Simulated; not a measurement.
**PbS: relaxing cell and atoms**

Aim: for PbS, one run (relaxing cell and atoms).

The COD entry's cell or inner coordinates are ideal or old and differ from later refinements, so a difference from it is no clean test against experiment.

Computed with an electronic-structure code (DFT PBE, scalar-relativistic, plane waves, PAW, unless a step's input says otherwise).

**Measured values to compare with.**

A printed reference work, textbook reports, for a bulk crystal of PbS at 300 K: lattice constant a 5.9362 Å.

How close the calculation comes is told below.

**1. The system as given**

The structure is cubic, space group Fm-3m (No. 225). The conventional cell has a = 5.931 Å, b = 5.931 Å, c = 5.931 Å, α = 90.00°, β = 90.00°, γ = 90.00°. Pb (site symmetry m-3m) is surrounded by 6 S at 2.97 Å. S (site symmetry m-3m) has 6 Pb at 2.97 Å as nearest neighbours.

Coordinates:

```cif
data_structure
_symmetry_space_group_name_H-M 'P 1'
_symmetry_Int_Tables_number 1
_cell_length_a 4.1942
_cell_length_b 4.1942
_cell_length_c 4.1942
_cell_angle_alpha 60.000
_cell_angle_beta 60.000
_cell_angle_gamma 60.000
_cell_volume 52.17
loop_
_atom_site_label
_atom_site_type_symbol
_atom_site_fract_x
_atom_site_fract_y
_atom_site_fract_z
_atom_site_occupancy
Pb1 Pb 0.00000 0.00000 0.00000 1
S1 S 0.50000 0.50000 0.50000 1
```

The structure rests on an entry of the Crystallography Open Database; cell or positions may have been set otherwise for this series.

**2. Relaxing cell and atoms: PbS, no spin**

input.yaml

```yaml
crystal:
  lattice:
    - [0.0, 2.96575, 2.96575]
    - [2.96575, 0.0, 2.96575]
    - [2.96575, 2.96575, 0.0]
  atoms:
    - { symbol: Pb, position: [0.0, 0.0, 0.0] }
    - { symbol: S, position: [0.5, 0.5, 0.5] }
scf:
  occupations: { method: gaussian, width: 0.02 }
output:
  forces: true
  stress: true
  eigenvalues: true
  write_density: true
  write_potential: true
  elf: true
  volumetric_format: npy
kpoints:
  mp_grid: { grid: [10, 10, 10] }
hamiltonian:
  xc: pbe
relax:
  f_tol: 0.01
  adjacent_minimum: "off"
  cell: { stress_tol: 0.05 }
```

On the command line:

```console
$ dft run input.yaml --threads 1 --pin off --max-ram 3072MiB --backend cpu --events-out ev --progress --plain --runs-dir out
```

The program printed:

```text
Warning: RAYON_NUM_THREADS=1 ignored (pool sized by the plan → 1); use --threads N
Engine: dft, x86_64-unknown-linux-gnu
Pseudopotentials: kind: paw
Pseudopotential: Pb, paw, valence charge 14, recommended cutoff 420 eV (normal), Pb.paw
Pseudopotential: S, paw, valence charge 6, recommended cutoff 420 eV (normal), S.paw
Functional definition: PBE
  parameter kappa = 0.804
  parameter beta = 0.06672455060314922
  exchange = pbe_x(kappa = kappa, mu = beta*pi^2/3)
  correlation = pbe_c(beta = beta)
Crystal: 2 atoms, lattice volume = 52.172 Å³
Basis set: ecut = 420 eV, 965 PW (Γ), exchange–correlation on 60×60×60 points (8 copies of the dense FFT grid, shifted against one another)
Bands: 14, of which v1, the nominal top of the filled ones, is band 10 counted from 1 (9 counted from 0)
Symmetry: 48 space group operations
Space group: Fm-3m (ITA 225), of the structure as read, at distance tolerance 3.7e-5 Å
k-points: 47 of 1000
Non-local potential: Pb, projectors of the file, l = 0: 2, l = 1: 2, l = 2: 2, l = 3: 2
Non-local potential: S, projectors of the file, l = 0: 2, l = 1: 2, l = 2: 2
PAW form: soft (Blöchl's): semilocal exchange-correlation on the pseudo side does not see the compensation charge
PAW one-centre angular grid: Pb, 590 points (default); XC on 64 Gauss nodes
PAW one-centre angular grid: S, 110 points (default); XC on 64 Gauss nodes
Initial density: superposition of atomic densities (neutral atoms: chi_scale 0, normalization atom), corrected by the library's trained network
Initial wavefunctions: pseudopotential atomic-orbital guess
Functional: x = pbe(κ = 0.804, μ = 0.2195149727645171), c = pbe(β = 0.06672455060314922)
SCF iter   1: F=—  HF=-12809.558441 eV  |F-HF|=—  |Δ(HF+E_count)|=         —  Δρ=9.47e-4  dr2=7.24e-4  ethr=1.77e-3  ⟨swp⟩=6.5  Hψ=4032  notcnv=0
preconditioner: auto → none  [insulator: Δε(μ)=0.364 eV  Ē_g=15.459 eV  σ=0.020 eV  W_gap=1.00  n_scr=14 (ndim 8)  ℏωp=23.0 eV  f_vac=0.000  D(μ)=0.00/eV (n_scr^D=0)  ε∞_Penn≈3.2]
SCF iter   2: F=—  HF=-12809.557190 eV  |F-HF|=—  |Δ(HF+E_count)|=   1.25e-3  Δρ=5.03e-4  dr2=1.50e-4  ethr=3.62e-6  ⟨swp⟩=2.1  Hψ=1586  notcnv=0
SCF iter   3: F=—  HF=-12809.557188 eV  |F-HF|=—  |Δ(HF+E_count)|=   2.75e-6  Δρ=1.77e-4  dr2=1.80e-5  ethr=7.52e-7  ⟨swp⟩=2.4  Hψ=1111  notcnv=0
SCF iter   4: F=—  HF=-12809.557195 eV  |F-HF|=—  |Δ(HF+E_count)|=   7.40e-6  Δρ=4.68e-5  dr2=1.04e-6  ethr=9.02e-8  ⟨swp⟩=2.1  Hψ=854  notcnv=0
iter 5 did not close the SCF: its close was put off for the readings that it lacked (scf_convergence_deferred on its scf_iter line)
SCF iter   5: F=-12809.557195 eV  HF=-12809.557195 eV  |F-HF|=3.55e-9  |Δ(HF+E_count)|=   1.13e-8  Δρ=5.19e-6  dr2=1.16e-8  ethr=5.20e-9  ⟨swp⟩=2.0  Hψ=1126  notcnv=0
SCF iter   6: F=-12809.557195 eV  HF=-12809.557195 eV  |F-HF|=1.13e-10  |Δ(HF+E_count)|=   2.34e-9  Δρ=5.92e-7  dr2=1.63e-10  ethr=5.80e-11  ⟨swp⟩=5.8  Hψ=3723  notcnv=0
SCF 1 converged in 6 iterations: F = -12809.557195 eV  dr2 = 1.63e-10
relax step   1: F+E_penalty+E_count = -12809.55719506 eV  Δ(F+E_penalty+E_count) = +0.000e0 eV  max|allowed force component| = 5.358e-30 eV/Å  Δτ_max = 0.0000 Å  P = +2.237 GPa  Ω = 52.172 Å³  (6 SCF iters, dr2 threshold 1.00e-7 eV, accepted)
Crystal: 2 atoms, lattice volume = 55.440 Å³
Basis set: ecut = 420 eV, 1067 PW (Γ), exchange–correlation on 60×60×60 points (8 copies of the dense FFT grid, shifted against one another)
Initial density: handed on by an earlier stage of this run
Initial wavefunctions: those handed on with the density
iter 1 solved again at ethr=7.27e-6 eV; its pass at ethr=3.10e-3 eV (dr2=1.45e-3 eV) is discarded
SCF iter   1: F=—  HF=-12809.566387 eV  |F-HF|=—  |Δ(HF+E_count)|=         —  Δρ=1.19e-3  dr2=1.20e-3  ethr=7.27e-6  ⟨swp⟩=2.9  Hψ=5380  notcnv=0
preconditioner: auto → none  [insulator: Δε(μ)=0.565 eV  Ē_g=15.265 eV  σ=0.020 eV  W_gap=1.00  n_scr=14 (ndim 8)  ℏωp=22.3 eV  f_vac=0.007  D(μ)=0.00/eV (n_scr^D=0)  ε∞_Penn≈3.1]
SCF iter   2: F=—  HF=-12809.566520 eV  |F-HF|=—  |Δ(HF+E_count)|=   1.33e-4  Δρ=6.23e-4  dr2=2.69e-4  ethr=6.02e-6  ⟨swp⟩=2.6  Hψ=893  notcnv=0
SCF iter   3: F=—  HF=-12809.566641 eV  |F-HF|=—  |Δ(HF+E_count)|=   1.21e-4  Δρ=1.22e-4  dr2=7.23e-6  ethr=1.35e-6  ⟨swp⟩=2.1  Hψ=935  notcnv=0
SCF iter   4: F=—  HF=-12809.566634 eV  |F-HF|=—  |Δ(HF+E_count)|=   7.15e-6  Δρ=2.56e-5  dr2=4.27e-7  ethr=3.61e-8  ⟨swp⟩=2.0  Hψ=1102  notcnv=0
iter 5 did not close the SCF: its close was put off for the readings that it lacked (scf_convergence_deferred on its scf_iter line)
SCF iter   5: F=-12809.566634 eV  HF=-12809.566634 eV  |F-HF|=4.69e-9  |Δ(HF+E_count)|=   3.07e-7  Δρ=3.03e-6  dr2=3.38e-9  ethr=2.14e-9  ⟨swp⟩=2.0  Hψ=876  notcnv=0
SCF iter   6: F=-12809.566634 eV  HF=-12809.566634 eV  |F-HF|=2.44e-10  |Δ(HF+E_count)|=   6.05e-9  Δρ=5.96e-7  dr2=1.13e-10  ethr=1.69e-11  ⟨swp⟩=5.1  Hψ=3598  notcnv=0
SCF 2 converged in 6 iterations: F = -12809.566634 eV  dr2 = 1.13e-10
relax step   2: F+E_penalty+E_count = -12809.56663436 eV  Δ(F+E_penalty+E_count) = -9.439e-3 eV  max|allowed force component| = 2.860e-30 eV/Å  Δτ_max = 0.0000 Å  P = -1.101 GPa  Ω = 55.440 Å³  energy of the carried Pulay correction = -3.196e-4 eV  (6 SCF iters, dr2 threshold 2.00e-7 eV, accepted)
Crystal: 2 atoms, lattice volume = 54.318 Å³
iter 1 solved again at ethr=1.10e-6 eV; its pass at ethr=3.10e-3 eV (dr2=2.20e-4 eV) is discarded
SCF iter   1: F=—  HF=-12809.570911 eV  |F-HF|=—  |Δ(HF+E_count)|=         —  Δρ=3.97e-4  dr2=1.30e-4  ethr=1.10e-6  ⟨swp⟩=3.0  Hψ=4815  notcnv=0
preconditioner: auto → none  [insulator: Δε(μ)=0.496 eV  Ē_g=15.337 eV  σ=0.020 eV  W_gap=1.00  n_scr=14 (ndim 8)  ℏωp=22.5 eV  f_vac=0.000  D(μ)=0.00/eV (n_scr^D=0)  ε∞_Penn≈3.2]
SCF iter   2: F=—  HF=-12809.570912 eV  |F-HF|=—  |Δ(HF+E_count)|=   9.28e-7  Δρ=2.06e-4  dr2=2.80e-5  ethr=6.49e-7  ⟨swp⟩=2.0  Hψ=876  notcnv=0
SCF iter   3: F=—  HF=-12809.570922 eV  |F-HF|=—  |Δ(HF+E_count)|=   1.03e-5  Δρ=3.41e-5  dr2=6.08e-7  ethr=1.40e-7  ⟨swp⟩=2.3  Hψ=913  notcnv=0
iter 4 did not close the SCF: its close was put off for the readings that it lacked (scf_convergence_deferred on its scf_iter line)
SCF iter   4: F=-12809.570922 eV  HF=-12809.570922 eV  |F-HF|=1.52e-8  |Δ(HF+E_count)|=   2.37e-7  Δρ=8.52e-6  dr2=3.95e-8  ethr=3.04e-9  ⟨swp⟩=2.1  Hψ=1106  notcnv=0
iter 5 did not close the SCF: its close was put off for the readings that it lacked (scf_convergence_deferred on its scf_iter line)
SCF iter   5: F=-12809.570922 eV  HF=-12809.570922 eV  |F-HF|=2.15e-10  |Δ(HF+E_count)|=   2.79e-8  Δρ=6.72e-7  dr2=1.28e-10  ethr=1.97e-10  ⟨swp⟩=2.0  Hψ=881  notcnv=0
SCF iter   6: F=-12809.570922 eV  HF=-12809.570922 eV  |F-HF|=1.09e-11  |Δ(HF+E_count)|=  2.95e-10  Δρ=1.53e-7  dr2=7.12e-12  ethr=1.00e-12  ⟨swp⟩=4.2  Hψ=3160  notcnv=0
SCF 3 converged in 6 iterations: F = -12809.570922 eV  dr2 = 7.12e-12
relax step   3: F+E_penalty+E_count = -12809.57092220 eV  Δ(F+E_penalty+E_count) = -4.288e-3 eV  max|allowed force component| = 2.597e-30 eV/Å  Δτ_max = 0.0000 Å  P = -0.074 GPa  Ω = 54.318 Å³  energy of the carried Pulay correction = -2.121e-4 eV  (6 SCF iters, dr2 threshold 2.00e-7 eV, accepted)
Crystal: 2 atoms, lattice volume = 54.244 Å³
iter 1 solved again at ethr=1.20e-8 eV; its pass at ethr=3.10e-3 eV (dr2=2.41e-6 eV) is discarded
SCF iter   1: F=—  HF=-12809.570951 eV  |F-HF|=—  |Δ(HF+E_count)|=         —  Δρ=2.66e-5  dr2=5.75e-7  ethr=1.20e-8  ⟨swp⟩=2.7  Hψ=4519  notcnv=0
preconditioner: auto → none  [insulator: Δε(μ)=0.493 eV  Ē_g=15.338 eV  σ=0.020 eV  W_gap=1.00  n_scr=14 (ndim 8)  ℏωp=22.5 eV  f_vac=0.001  D(μ)=0.00/eV (n_scr^D=0)  ε∞_Penn≈3.2]
SCF iter   2: F=—  HF=-12809.570947 eV  |F-HF|=—  |Δ(HF+E_count)|=   4.44e-6  Δρ=1.38e-5  dr2=1.28e-7  ethr=2.87e-9  ⟨swp⟩=1.7  Hψ=798  notcnv=0
iter 3 did not close the SCF: its close was put off for the readings that it lacked (scf_convergence_deferred on its scf_iter line)
SCF iter   3: F=-12809.570947 eV  HF=-12809.570947 eV  |F-HF|=5.64e-11  |Δ(HF+E_count)|=   4.80e-8  Δρ=2.34e-6  dr2=2.40e-9  ethr=6.42e-10  ⟨swp⟩=2.1  Hψ=858  notcnv=0
iter 4 did not close the SCF: its close was put off for the readings that it lacked (scf_convergence_deferred on its scf_iter line)
SCF iter   4: F=-12809.570947 eV  HF=-12809.570947 eV  |F-HF|=5.64e-11  |Δ(HF+E_count)|=  5.46e-10  Δρ=5.42e-7  dr2=1.77e-10  ethr=1.20e-11  ⟨swp⟩=2.0  Hψ=1103  notcnv=0
iter 5 did not close the SCF: its close was put off for the readings that it lacked (scf_convergence_deferred on its scf_iter line)
SCF iter   5: F=-12809.570947 eV  HF=-12809.570947 eV  |F-HF|=9.09e-12  |Δ(HF+E_count)|=  1.20e-10  Δρ=5.83e-8  dr2=1.55e-12  ethr=1.00e-12  ⟨swp⟩=2.4  Hψ=975  notcnv=0
SCF iter   6: F=-12809.570947 eV  HF=-12809.570947 eV  |F-HF|=3.64e-12  |Δ(HF+E_count)|=  5.46e-12  Δρ=8.17e-9  dr2=2.53e-14  ethr=1.00e-12  ⟨swp⟩=4.0  Hψ=2611  notcnv=0
SCF 4 converged in 6 iterations: F = -12809.570947 eV  dr2 = 2.53e-14
relax step   4: F+E_penalty+E_count = -12809.57094699 eV  Δ(F+E_penalty+E_count) = -2.479e-5 eV  max|allowed force component| = 8.546e-31 eV/Å  Δτ_max = 0.0000 Å  P = -0.002 GPa  Ω = 54.244 Å³  energy of the carried Pulay correction = -2.049e-4 eV  (6 SCF iters, accepted)
Initial wavefunctions: pseudopotential atomic-orbital guess (no wavefunctions were taken with the density)
iter 1 solved again at ethr=3.87e-7 eV; its pass at ethr=3.10e-3 eV (dr2=7.74e-5 eV) is discarded
SCF iter   1: F=—  HF=-12809.571148 eV  |F-HF|=—  |Δ(HF+E_count)|=         —  Δρ=4.98e-5  dr2=2.50e-7  ethr=3.87e-7  ⟨swp⟩=3.1  Hψ=5710  notcnv=0
SCF iter   2: F=—  HF=-12809.571146 eV  |F-HF|=—  |Δ(HF+E_count)|=   1.65e-6  Δρ=2.22e-5  dr2=3.79e-8  ethr=1.25e-9  ⟨swp⟩=2.0  Hψ=1102  notcnv=0
SCF iter   3: F=—  HF=-12809.571147 eV  |F-HF|=—  |Δ(HF+E_count)|=   9.08e-7  Δρ=5.76e-6  dr2=2.38e-9  ethr=1.90e-10  ⟨swp⟩=2.7  Hψ=1012  notcnv=0
SCF iter   4: F=—  HF=-12809.571147 eV  |F-HF|=—  |Δ(HF+E_count)|=   6.33e-8  Δρ=3.09e-7  dr2=2.11e-11  ethr=1.19e-11  ⟨swp⟩=2.0  Hψ=1051  notcnv=0
iter 5 did not close the SCF: its close was put off for the readings that it lacked (scf_convergence_deferred on its scf_iter line)
SCF iter   5: F=-12809.571147 eV  HF=-12809.571147 eV  |F-HF|=3.64e-12  |Δ(HF+E_count)|=  9.64e-11  Δρ=2.78e-8  dr2=2.07e-13  ethr=1.00e-12  ⟨swp⟩=1.0  Hψ=658  notcnv=0
iter 6 did not close the SCF: its close was put off for the readings that it lacked (scf_convergence_deferred on its scf_iter line)
SCF iter   6: F=-12809.571147 eV  HF=-12809.571147 eV  |F-HF|=1.82e-12  |Δ(HF+E_count)|=  1.82e-12  Δρ=7.89e-9  dr2=1.87e-14  ethr=1.00e-12  ⟨swp⟩=1.0  Hψ=658  notcnv=0
iter 7 did not close the SCF: its close was put off for the readings that it lacked (scf_convergence_deferred on its scf_iter line)
SCF iter   7: F=-12809.571147 eV  HF=-12809.571147 eV  |F-HF|=7.28e-12  |Δ(HF+E_count)|=  5.46e-12  Δρ=7.79e-10  dr2=5.26e-16  ethr=1.00e-12  ⟨swp⟩=1.0  Hψ=658  notcnv=0
iter 8 did not close the SCF: its close was put off for the readings that it lacked (scf_convergence_deferred on its scf_iter line)
SCF iter   8: F=-12809.571147 eV  HF=-12809.571147 eV  |F-HF|=0.00e0  |Δ(HF+E_count)|=  3.64e-12  Δρ=2.14e-10  dr2=1.88e-17  ethr=1.00e-12  ⟨swp⟩=1.0  Hψ=658  notcnv=0
SCF iter   9: F=-12809.571147 eV  HF=-12809.571147 eV  |F-HF|=7.28e-12  |Δ(HF+E_count)|=  3.64e-12  Δρ=7.01e-11  dr2=1.87e-18  ethr=1.00e-12  ⟨swp⟩=2.1  Hψ=1648  notcnv=0
SCF 5 converged in 9 iterations: F = -12809.571147 eV  dr2 = 1.87e-18
relax step   5: F+E_penalty+E_count = -12809.57114731 eV  Δ(F+E_penalty+E_count) = -2.003e-4 eV  max|allowed force component| = 2.399e-30 eV/Å  Δτ_max = 0.0000 Å  P = -0.002 GPa  Ω = 54.244 Å³  stress off target by 2.38e-3 GPa  SCF on the basis re-selected at this cell (its energy is not comparable with the rows above)  (9 SCF iters)
basis re-selected at this cell: Δ(F+E_penalty+E_count) = -2.003e-4 eV, ΔP = +0.000 GPa vs the last step (what re-selecting the basis moved, of the pressure what is left beyond the Pulay correction that the steps carried, after the strain that the cell walked since its last selection, with what the two solves' SCF thresholds leave and, on support functions, any second-order correction that the steps lacked; it is no measure of the basis error at this ecutwfc). This SCF's stress stands 2.38e-3 GPa from its target on what of the cell is left free (relax.cell.stress_tol is 5.00e-2 GPa) and its largest allowed force component is 2.40e-30 eV/Å (relax.f_tol is 1.00e-2 eV/Å): within both
SCF converged after 9 iterations
Free energy (F): -12809.571147 eV
Harris-Foulkes:  -12809.571147 eV  (|F-HF|=7.28e-12)
Internal energy: -12809.571147 eV  (E = F + TS)
E sigma→0 (E₀):  -12809.571147 eV
Fermi energy:    8.060477 eV
--- Per-component energies (eV) ---
  E_band       = -64.798499
  E_kinetic    = 392.563525
  E_local      = -1250.029651  (includes V_loc(G=0)·N_el)
  E_nonlocal   = 378.450327
  E_hartree    = 484.682050
  E_xc         = -318.126477
  E_vxc        = -219.933938  (∫ρ·V_xc dr)
  E_paw        = -11003.277506  (= ΣΔE_a)
  E_vpaw       = -335.212915  (= ΣTr[D̂ρ^β])
  E_aug_tail   = 0.000051  (compensation charges beyond the density's cutoff)
  E_ewald      = -1493.833467
  E_smearing   = -0.000000  (= −TS)
  E_closure    = 0.000000  (closes the sum)
  Σ components = -12809.571147   (vs F -12809.571147, Δ=0.00e0)
--- Forces (eV/Å), atoms counted from 1 ---
  atom   1  Pb    -0.00000000     0.00000000    -0.00000000
  atom   2  S      0.00000000     0.00000000    -0.00000000
  max |Σ_I F_I| component: 3.62e-30 eV/Å
--- Stress (GPa, compression-positive) ---
       -0.002382      -0.000000      -0.000000
       -0.000000      -0.002382      -0.000000
       -0.000000      -0.000000      -0.002382
  P = ⅓ Tr σ = -0.0024 GPa (-0.024 kbar)
--- Band table (eV; the first three rows and the last of 47) ---
  k-point 0: bands = ["-8.9249", "-8.9249", "-8.9249", "-8.9080", "-8.9080", "-5.4059", "1.7512", "5.8639", "5.8639", "5.8639", "12.9462", "12.9462", "12.9462", "14.6465"]
  k-point 1: bands = ["-8.9244", "-8.9227", "-8.9227", "-8.9089", "-8.9089", "-5.3255", "1.4906", "5.8887", "5.8887", "6.0569", "12.1208", "12.4454", "12.4454", "14.6048"]
  k-point 2: bands = ["-8.9233", "-8.9228", "-8.9228", "-8.9054", "-8.9054", "-5.0957", "0.8597", "5.9612", "5.9612", "6.4966", "10.8165", "11.5279", "11.5279", "14.6082"]
  k-point 46: bands = ["-9.0011", "-8.9217", "-8.9036", "-8.8989", "-8.8725", "-3.8554", "0.1022", "3.4721", "3.9776", "6.5927", "10.4405", "12.2817", "12.7242", "15.1157"]
--- Relaxed structure (4 steps of the walk, 4 accepted, 1 SCFs on fresh bases) ---
  F+E_penalty+E_count = -12809.57114731 eV   max|allowed force component| = 2.399e-30 eV/Å   (the final SCF, on the basis selected at the relaxed cell)
  cell:  # Å, volume = 54.2439 Å³
    - [-3.184606116472839e-36, 3.0045094390194222, 3.0045094390194222]
    - [3.0045094390194222, 9.713052797298524e-35, 3.0045094390194222]
    - [3.0045094390194222, 3.0045094390194222, 2.818377655695373e-34]
  atoms:
    - { symbol: Pb, position: [-6.764484617388375e-36, 6.088036155648137e-36, 1.1499623849561727e-35] }
    - { symbol: S, position: [0.5, 0.5, 0.5] }
```

Run time: 10 s. Hardware: 1 thread of Intel Xeon Platinum 8223CL at 3.00GHz (Skylake/Cascade Lake), shared host; peak memory 0.42 GiB.

Relaxation path:

```csv
step,E - E(step 1) (eV/cell),largest force component (eV/Å),pressure (GPa),volume (Å³)
1,0.0000,0.0000,2.24,52.17
2,-0.0094,0.0000,-1.10,55.44
3,-0.0137,0.0000,-0.07,54.32
4,-0.0138,0.0000,0.00,54.24
5,-0.0140,0.0000,0.00,54.24
```

Step 1 is the start. Step 5 repeats the geometry before it on a plane-wave basis chosen anew for that cell, so its energy need not be comparable with the rows above.

Lengths and angles in the start's conventional setting:

|  | before | after | change |
| --- | --- | --- | --- |
| a (Å) | 5.931 | 6.009 | +1.3 % |
| b (Å) | 5.931 | 6.009 | +1.3 % |
| c (Å) | 5.931 | 6.009 | +1.3 % |
| volume (Å³/atom) | 26.09 | 27.12 | +4.0 % |
| shortest distance (Å) | 2.966 | 3.005 | +1.3 % |
| space group (0.01 Å) | Fm-3m | Fm-3m | same |

Forces and stress were held to the start's 48 operations: a distortion of lower symmetry was not tested.

Axes a, b and c in the maps are those of this run's conventional cell (a, b, c = 6.009, 6.009, 6.009 Å).

Density in a lattice plane of the grid's cell (edges 6.01 and 6.01 Å, at 0.000 of the third edge), which holds Pb and S.

Ten even steps from '0' (-0.02 e/Å³) to '9' (10.27 e/Å³):
```
753100000010001000000135
321000000001110000000012
100000000000000000000000
000000000000000000000000
000000000000000000000000
000000000000000000000000
000000000000100000000000
110000000012321000000001
001000000135753100000010
001000000147974100000010
001000000135753100000010
110000000012321000000001
000000000000100000000000
000000000000000000000000
000000000000000000000000
000000000000000000000000
100000000000000000000000
321000000001110000000012
753100000010001000000135
974100000010001000000147
```
Columns run along the first of these edges and rows up along the second, over one cell in 24 and 20 even steps from the bottom left corner. Atoms in the plane (fractional): Pb at (0.00, 0.00), Pb at (0.50, 0.50), S at (0.00, 0.50), S at (0.50, 0.00).

ELF in the same plane.

Values, 12 rows by 12 columns:
```
0.14 0.35 0.35 0.21 0.76 0.83 0.62 0.83 0.76 0.21 0.35 0.35
0.39 0.35 0.21 0.11 0.49 0.76 0.81 0.76 0.49 0.11 0.21 0.35
0.25 0.21 0.11 0.05 0.11 0.21 0.25 0.21 0.11 0.05 0.11 0.21
0.81 0.76 0.49 0.11 0.21 0.35 0.39 0.35 0.21 0.11 0.49 0.76
0.62 0.83 0.76 0.21 0.35 0.35 0.14 0.35 0.35 0.21 0.76 0.83
0.02 0.62 0.81 0.25 0.39 0.14 0.00 0.14 0.39 0.25 0.81 0.62
0.62 0.83 0.76 0.21 0.35 0.35 0.14 0.35 0.35 0.21 0.76 0.83
0.81 0.76 0.49 0.11 0.21 0.35 0.39 0.35 0.21 0.11 0.49 0.76
0.25 0.21 0.11 0.05 0.11 0.21 0.25 0.21 0.11 0.05 0.11 0.21
0.39 0.35 0.21 0.11 0.49 0.76 0.81 0.76 0.49 0.11 0.21 0.35
0.14 0.35 0.35 0.21 0.76 0.83 0.62 0.83 0.76 0.21 0.35 0.35
0.00 0.14 0.39 0.25 0.81 0.62 0.02 0.62 0.81 0.25 0.39 0.14
```
Columns run along the first of these edges and rows up along the second, over one cell in 12 and 12 even steps from the bottom left corner. Atoms in the plane (fractional): Pb at (0.00, 0.00), Pb at (0.50, 0.50), S at (0.00, 0.50), S at (0.50, 0.00).

Both are smooth fields of the valence electrons: close to the nuclei they are not physical.

Outside the cores ELF peaks at 0.86 in the shell around S, 0.8 Å from S.

**3. The runs side by side**

| step | volume (Å³/atom) | pressure (GPa) | energy (eV) | gap on the mesh (eV) | time |
| --- | --- | --- | --- | --- | --- |
| 2 | 27.12 | 0.0 | -12809.571 | 0.49 | 10 s |

| quantity | value |
| --- | --- |
| relaxed cell, step 2 (conventional) | a = 6.009 Å, b = 6.009 Å, c = 6.009 Å, α = 90.00°, β = 90.00°, γ = 90.00° |

A measured lattice constant a of PbS is 5.9362 Å (300 K; a printed reference work, textbook); the calculated 6.009 Å misses it by +1.2 %. That is the cell relaxed with PBE, without thermal expansion or zero-point motion. These runs have no spin-orbit coupling; with Pb it would split and shift bands.

These are semilocal Kohn-Sham gaps, which aren't the measured quantity. Such gaps usually fall short of the measured ones; spin-orbit coupling, left out here, narrows gaps with Pb, so the two errors partly cancel.
